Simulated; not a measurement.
# C4H8: rigid torsion scan

Wanted for C4H8: a rigid torsion scan.

Program: the Python package of the program. The levels of theory stand in the script. These are calculated values, not measurements.

## (1) The system

Bond lengths: C1–C2 1.501 Å, C2–C3 1.501 Å, C2–C4 1.342 Å, C1–H5 1.095 Å, C1–H6 1.095 Å, C1–H7 1.095 Å, C3–H8 1.095 Å, C3–H9 1.095 Å, C3–H10 1.095 Å, C4–H11 1.086 Å, C4–H12 1.086 Å. Angles (14 of 18 angles, heavy atoms first): C1–C2–C3 115.9°, C1–C2–C4 122.0°, C3–C2–C4 122.0°, C2–C1–H5 110.3°, C2–C1–H6 110.3°, C2–C1–H7 112.1°, C2–C3–H8 110.3°, C2–C3–H9 112.1°, C2–C3–H10 110.3°, C2–C4–H11 121.6°, C2–C4–H12 121.6°, H5–C1–H6 108.6°, H5–C1–H7 107.8°, H6–C1–H7 107.8°.

No structure file is read: the coordinates are typed or built in the script.

## (2) The script

Contents of torsion.py:

```python
"""Rigid torsion scan of C4H8."""

import dft as az
from ase import Atoms

BASIS = "def2-SVP"
FUNCTIONAL = "pbe0"
FMAX = 0.02
LEVEL = "MP2"

atoms = Atoms(["C", "C", "C", "C", "H", "H", "H", "H", "H", "H", "H", "H"], positions=[
    [-1.1584, -0.7876, 0.078],
    [-0.0312, 0.2027, 0.022],
    [1.337, -0.3728, -0.204],
    [-0.2343, 1.5217, 0.1651],
    [-0.9978, -1.4999, 0.8937],
    [-1.2222, -1.3439, -0.8627],
    [-2.1254, -0.3014, 0.2448],
    [1.5937, -1.0692, 0.6009],
    [2.1098, 0.4026, -0.2338],
    [1.3693, -0.9131, -1.1556],
    [0.5867, 2.2312, 0.1233],
    [-1.2273, 1.9297, 0.3283],
])

# start the scan from a relaxed geometry
first = (
    az.Crystal.molecule_from_ase(atoms).calculation()
    .basis(gaussian=BASIS)  # atom-centred Gaussian functions
    .functional(FUNCTIONAL)
    .relax(force_tolerance=FMAX, max_steps=80)  # relax until the tolerances are met
)
atoms.positions = first.run().report["positions_ang"]

start = atoms.get_dihedral(0, 1, 3, 10)
energies = {}
for turn in range(0, 360, 30):
    turned = atoms.copy()
    turned.set_dihedral(0, 1, 3, 10, start + turn, indices=[3, 10, 11])
    job = (
        az.Crystal.molecule_from_ase(turned).calculation()
        .basis(gaussian=BASIS)
        .correlation(LEVEL)
    )
    energies[round((start + turn) % 360)] = job.run().report["free_energy_ev"]
floor = min(energies.values())
print("dihedral C0-C1-C3-H10 (deg)   E - E(min) (eV)")
for angle, e in sorted(energies.items()):
    print(f"{angle:8d} {(e - floor):14.3f}  " + "#" * int(30 * (e - floor) / max(max(energies.values()) - floor, 1e-9)))
```

## (3) The run

The run is started by

```sh
> python torsion.py
```

**Question.** Where along the turn do the lowest and the highest point lie, and how far apart are they?

As calculated:

```
              quantity     value
         runs compared        12
       range of energy  4.411 eV
lowest point, turn (°)         0
```

The lowest point is at 0° and the highest at 90°, 4.411 eV (425.6 kJ/mol) above it, with the rest of the molecule held. Run 0: The relaxation took 3 moves; the largest shift is 0.016 Å. The scan is rigid and the energies are electronic, in a modest basis. With rigid groups the curve can differ much from the relaxed path, the start wasn't checked as a minimum of this torsion, and equivalent turns needn't return to the same energy. The start is relaxed with a density functional and scanned with the wavefunction method, so it isn't exactly that method's minimum.

**Sources of the measured values.**

Isobutene, C₄H₈: measured properties of the free molecule

Millimetre and submillimetre absorption spectroscopy of low-pressure gas at room temperature gives the rotational constants of the main isotopologue in its ground vibrational state: A = 9133.36452 ± 0.00012 MHz, B = 8381.87456 ± 0.00012 MHz and C = 4615.97690 ± 0.00011 MHz [1]. These constants include zero-point vibrational averaging, whose effect far exceeds the quoted uncertainties; constants computed from an equilibrium geometry would normally be slightly larger.

Gas-phase infrared spectroscopy, quoted from earlier work, places the A₁ fundamental ν₄ at 1661.1 cm⁻¹ [1]. For ν₁₉ (B₁) and ν₂₂ (B₂), the middle of three band features lies at 889.7 and 3086.0 cm⁻¹ respectively [1]. The B₁ and B₂ labels exchange if the molecular axes are chosen differently. All three are anharmonic fundamentals; for the C–H stretch ν₂₂, the harmonic frequency is higher by roughly 100 cm⁻¹ or more.

Two kinds of spectroscopy give the barrier to methyl internal rotation, both quoted from earlier work. Torsional vibrations in the gas phase lead to an effective barrier of 728 ± 3 cm⁻¹, or about 2.1 kcal/mol, while a microwave study gives 2.21 kcal/mol; the source regards the two as similar, and reports a higher barrier from the solid [1]. The gas-phase difference may come from the models used to extract the barrier. An old compiled value is 9.2 kJ/mol [7], close to the microwave result.

Compiled thermochemical data give an ideal-gas formation enthalpy of −17.9 kJ/mol at 298 K [2]. An older compilation has −3.343 kcal/mol [3], less negative than the modern value of about −4.0 kcal/mol. The compiled enthalpy of combustion to liquid water, −647.2 kcal/mol [8], is also old, and about 2 kcal/mol too large in magnitude.

Other compiled values are a first ionisation energy of 9.23 eV [4], a dipole moment of 0.5 debye [5] and, from proton NMR, a shift of 4.6 ppm for the olefinic =CH₂ protons [6]. They serve as general checks rather than fine tests.

Sources

[1] "Millimetre and submillimetre spectroscopy of isobutene and its detection in the molecular cloud G+0.693" (2023, arXiv:2309.17236)
[2] a printed reference work, on hydrocarbon photochemistry in outer planet atmospheres
[3] a printed reference work, on heats and free energies of formation of compounds
[4] a printed reference work, on ionisation energies of atoms and small molecules
[5] a printed reference work, on calculated versus experimental dipole moments of hydrocarbons
[6] a printed reference work, on proton NMR chemical shifts of organic compounds
[7] a printed reference work, on rotational constants, vibrational frequencies and rotation barriers of molecules
[8] a printed reference work, on heats of combustion of organic compounds

Cost: 14 timed runs behind this (inputs of 12 atoms) took 0.91 to 30 s of wall time each (median 1.1 s), on one thread of Arm Neoverse V2. The hosts were shared, so the times are rough. The program was a development build.
